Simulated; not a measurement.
**C4H10: a ladder of functionals and wavefunction methods**

How much do the methods differ for C4H10? The plan is to run it at one geometry with functionals of several rungs and with coupled cluster. The yardstick is the atomisation energy at the CCSD(T) limit.

Method: functionals in def2-TZVPP, the program's frozen cores in correlated methods; program: unnamed code, Gaussian basis.

Plan: LDA (SPW92), PBE-D4, revPBE-D4, BLYP-D4, r2SCAN-D4, B97M-V, PBE0-D4, B3LYP-D4, r2SCANh-D4, r2SCAN0-D4, HSE06-D4, BHLYP-D4, CAM-B3LYP-D4, LC-ωPBE, ωB97X-V, ωB97M-V, B2PLYP, PBE-QIDH; CCSD(T)/def2-SVP; CCSD(T)/def2-TZVPP; MP2/def2-QZVPP; extrapolation to the limit; RPA on PBE.

### Step 1. The geometry

The geometry comes from an earlier relaxation with PBE0-D4 in a triple-zeta def2 set; it is a stationary point, not always the lowest conformer.

SMILES `CC(C)C`, 14 atoms, charge 0, spin multiplicity 1.

Atoms are counted from 1 here; the program's logs count them from 0.

Bond lengths: C1–C2 1.522 Å, C1–H5 1.093 Å, C1–H6 1.093 Å, C1–H7 1.095 Å, C2–C3 1.522 Å, C2–C4 1.522 Å, C2–H8 1.098 Å, C3–H9 1.095 Å, C3–H10 1.093 Å, C3–H11 1.093 Å, C4–H12 1.093 Å, C4–H13 1.095 Å, C4–H14 1.093 Å. Angles: C2–C1–H5 111.4°, C2–C1–H6 111.4°, C2–C1–H7 110.6°, H5–C1–H6 107.9°, H5–C1–H7 107.7°, H6–C1–H7 107.7°, C1–C2–C3 111.0°, C1–C2–C4 111.0°, C1–C2–H8 107.9°, C3–C2–C4 111.0°, C3–C2–H8 107.9°, C4–C2–H8 107.9°, C2–C3–H9 110.6°, C2–C3–H10 111.4°, C2–C3–H11 111.4°, H9–C3–H10 107.7°, H9–C3–H11 107.7°, H10–C3–H11 107.9° and more.

As a file:

```mol
C4H10
  3D, bonds by distance, orders not assigned

 14 13  0  0  0  0  0  0  0  0999 V2000
   -0.5283    1.0800   -0.8090 C   0  0
   -0.3307   -0.0115    0.2325 C   0  0
    0.8603    0.2987    1.1272 C   0  0
   -0.1752   -1.3732   -0.4285 C   0  0
   -1.4004    0.8793   -1.4369 H   0  0
   -0.6687    2.0578   -0.3407 H   0  0
    0.3451    1.1486   -1.4657 H   0  0
   -1.2284   -0.0429    0.8637 H   0  0
    1.7832    0.3408    0.5394 H   0  0
    0.9917   -0.4669    1.8964 H   0  0
    0.7423    1.2628    1.6288 H   0  0
   -0.0621   -2.1670    0.3146 H   0  0
    0.7116   -1.3907   -1.0707 H   0  0
   -1.0403   -1.6158   -1.0511 H   0  0
  1  2  8  0
  2  3  8  0
  2  4  8  0
  1  5  8  0
  1  6  8  0
  1  7  8  0
  2  8  8  0
  3  9  8  0
  3 10  8  0
  3 11  8  0
  4 12  8  0
  4 13  8  0
  4 14  8  0
M  END
```

### Step 2. LDA

This LDA is Slater exchange with PW92 correlation.

The input, in.yaml:

```yaml
crystal:
  periodic: [false, false, false]
  atoms:
    - {symbol: C, position_ang: [-0.528345, 1.079996, -0.808996]}
    - {symbol: C, position_ang: [-0.330692, -0.011523, 0.232498]}
    - {symbol: C, position_ang: [0.860285, 0.298680, 1.127241]}
    - {symbol: C, position_ang: [-0.175161, -1.373191, -0.428478]}
    - {symbol: H, position_ang: [-1.400376, 0.879293, -1.436923]}
    - {symbol: H, position_ang: [-0.668738, 2.057760, -0.340723]}
    - {symbol: H, position_ang: [0.345142, 1.148601, -1.465745]}
    - {symbol: H, position_ang: [-1.228375, -0.042865, 0.863654]}
    - {symbol: H, position_ang: [1.783179, 0.340762, 0.539444]}
    - {symbol: H, position_ang: [0.991682, -0.466876, 1.896443]}
    - {symbol: H, position_ang: [0.742305, 1.262825, 1.628754]}
    - {symbol: H, position_ang: [-0.062142, -2.166959, 0.314602]}
    - {symbol: H, position_ang: [0.711568, -1.390691, -1.070673]}
    - {symbol: H, position_ang: [-1.040332, -1.615810, -1.051078]}
basis:
  gaussian: {orbitals: def2-TZVPP}
hamiltonian: {xc: lda}
output: {orbitals: {seedname: orbitals}}
```

Started as:

```
$ dft run in.yaml --threads 2 --pin off --events-out ev --progress --plain --max-ram 32768MiB --backend cpu
```

The runs that follow: PBE-D4 (GGA); revPBE-D4 (GGA); BLYP-D4 (GGA); r2SCAN-D4 (meta-GGA); B97M-V (meta-GGA); B3LYP-D4 (hybrid); r2SCANh-D4 (hybrid); r2SCAN0-D4 (hybrid); HSE06-D4 (hybrid); BHLYP-D4 (hybrid); CAM-B3LYP-D4 (range-separated); LC-ωPBE (range-separated); ωB97X-V (range-separated); ωB97M-V (range-separated); B2PLYP (double hybrid); PBE-QIDH (double hybrid); CCSD(T) in def2-SVP; CCSD(T) in def2-TZVPP; MP2 in def2-QZVPP; RPA on PBE orbitals.

**Question.** What will the summary of the whole plan be? Wanted: atomisation energy, CCSD(T)/CBS; farthest beyond LDA; mean size of error, GGA; mean size of error, meta-GGA; mean size of error, hybrid; mean size of error, range-separated; mean size of error, double hybrid; gap, smallest and largest; T1 diagnostic.

**Answer**, as computed:

```
                               quantity                                                                                                value
        atomisation energy, CCSD(T)/CBS                                                                                        5451.1 kJ/mol
 functionals within 27.3 kJ/mol (0.5 %)  r2SCAN-D4, B97M-V, PBE0-D4, B3LYP-D4, r2SCANh-D4, CAM-B3LYP-D4, LC-ωPBE, ωB97X-V, ωB97M-V, PBE-QIDH
                    farthest beyond LDA                                                                              BHLYP-D4 (-95.1 kJ/mol)
                mean size of error, GGA                                                                                          45.1 kJ/mol
           mean size of error, meta-GGA                                                                                           7.3 kJ/mol
             mean size of error, hybrid                                                                                          32.5 kJ/mol
    mean size of error, range-separated                                                                                          12.9 kJ/mol
      mean size of error, double hybrid                                                                                          26.9 kJ/mol
              gap, smallest and largest                                                            7.82 eV (LDA (SPW92)), 14.97 eV (LC-ωPBE)
                          T1 diagnostic                                                                                               0.0081
triples share of the correlation energy                                                                                                3.6 %
```

In words: LDA overbinds by 673.9 kJ/mol (12 %). PBE-D4 misses by +72.3 kJ/mol. Double hybrids carry the basis error of their MP2 part in triple zeta, and no dispersion term here, so their miss is partly the set-up's. The rungs meta-GGA, range-separated, double hybrid miss on average by less than the doubt on the reference (27.3 kJ/mol), so they tie. The reference freezes the cores and leaves out relativity and excitations past (T), so misses under about 27.3 kJ/mol can't be ranked. Hartree-Fock recovers 77 % of the binding; the rest is correlation. CCSD(T) in def2-SVP is off by -188.4 kJ/mol, which most functionals beat. Orbital gaps span 7.8 to 15.0 eV; exact exchange widens them. Against the measured enthalpy of formation, CCSD(T)/CBS is off by +7.8 kJ/mol and PBE-D4 by -64.5 kJ/mol. Left out at every level are anharmonicity, which would lower the calculated values a little, and the spin-orbit lowering of the C atoms, which would raise them a little; core-valence correlation, missing in the reference, would lower it.

**Sources of the measured values.**

The formation enthalpy of gaseous isobutane from the elements is compiled as $-134.5$ kJ/mol at 298 K [1] and $-106.5$ kJ/mol at 0 K [2]. Another compiled figure for 298 K, $-131.59$ kJ/mol [3], is an older one, and $-134.5$ kJ/mol is preferred because it lies close to modern evaluations. The 0 K value is the more direct one to compare with a calculation, once zero-point energy is included: a static atomisation energy exceeds the 0 K one by roughly 3.5 eV. An old compiled combustion enthalpy, $-683.4$ kcal/mol with liquid water as product [13], is too small in magnitude by about 2 kcal/mol.

Compiled bond lengths are 1.535 Å for C–C and 1.113 Å for C–H, the latter an average over inequivalent bonds [8]. Vibrational averaging lengthens C–H by roughly 0.02 Å over its equilibrium value, so the C–C length is the safer comparison. The barrier to methyl rotation about C–C is 16.2 kJ/mol in an old compilation [12].

The dipole moment is given as 0.13 D [5] and 0.132 D [6], both compiled; a calculation should reproduce a small but non-zero moment.

The compiled first ionisation energy, 10.6 eV [9], is near the adiabatic threshold and below the vertical energy. A compiled proton affinity of 683 kJ/mol [11] belongs to an older scale and is several kJ/mol too high. The tertiary C–H bond energy of 92 kcal/mol [10] is also old, and low against the usual 96 kcal/mol.

For hydrogen abstraction by methyl radicals, giving methane and *tert*-butyl, molecular modulation spectroscopy gave an Arrhenius activation energy of $36.6 \pm 0.7$ kJ/mol between 478 and 560 K [7]. This is a temperature slope of the rate, not a saddle-point height.

The measured positron binding energy, from resonant annihilation in low-pressure gas, is $41 \pm 3$ meV [4]. It tests only calculations that treat the positron explicitly, with its correlation to the electrons.

Sources

[1] a printed reference work, on hydrocarbon photochemistry in outer planet atmospheres
[2] a printed reference work, on standard thermodynamic properties of substances
[3] a printed reference work, on heat capacity and heats of formation for combustion
[4] "Effect of chlorination on positron binding to hydrocarbons: experiment and theory" (2021, arXiv:2104.05338)
[5] a printed reference work, on calculated versus experimental dipole moments of hydrocarbons
[6] a printed reference work, on permittivity and dipole moments of gases
[7] a printed reference work, on Arrhenius parameters of methyl radical hydrogen abstraction
[8] a printed reference work, on fitting interatomic potentials for hydrocarbons
[9] a printed reference work, on ionization and energy loss in detector gases
[10] a printed reference work, on gas-phase hydrogen abstraction by radicals from silanes
[11] a printed reference work, on proton affinities in chemical ionization mass spectrometry
[12] a printed reference work, on rotational constants, vibrational frequencies and rotation barriers of molecules
[13] a printed reference work, on heats of combustion of organic compounds

From Active Thermochemical Tables 1.112, for the gas of C4H10 at 298.15 K: enthalpy of formation -135.36 ± 0.4 kJ/mol.
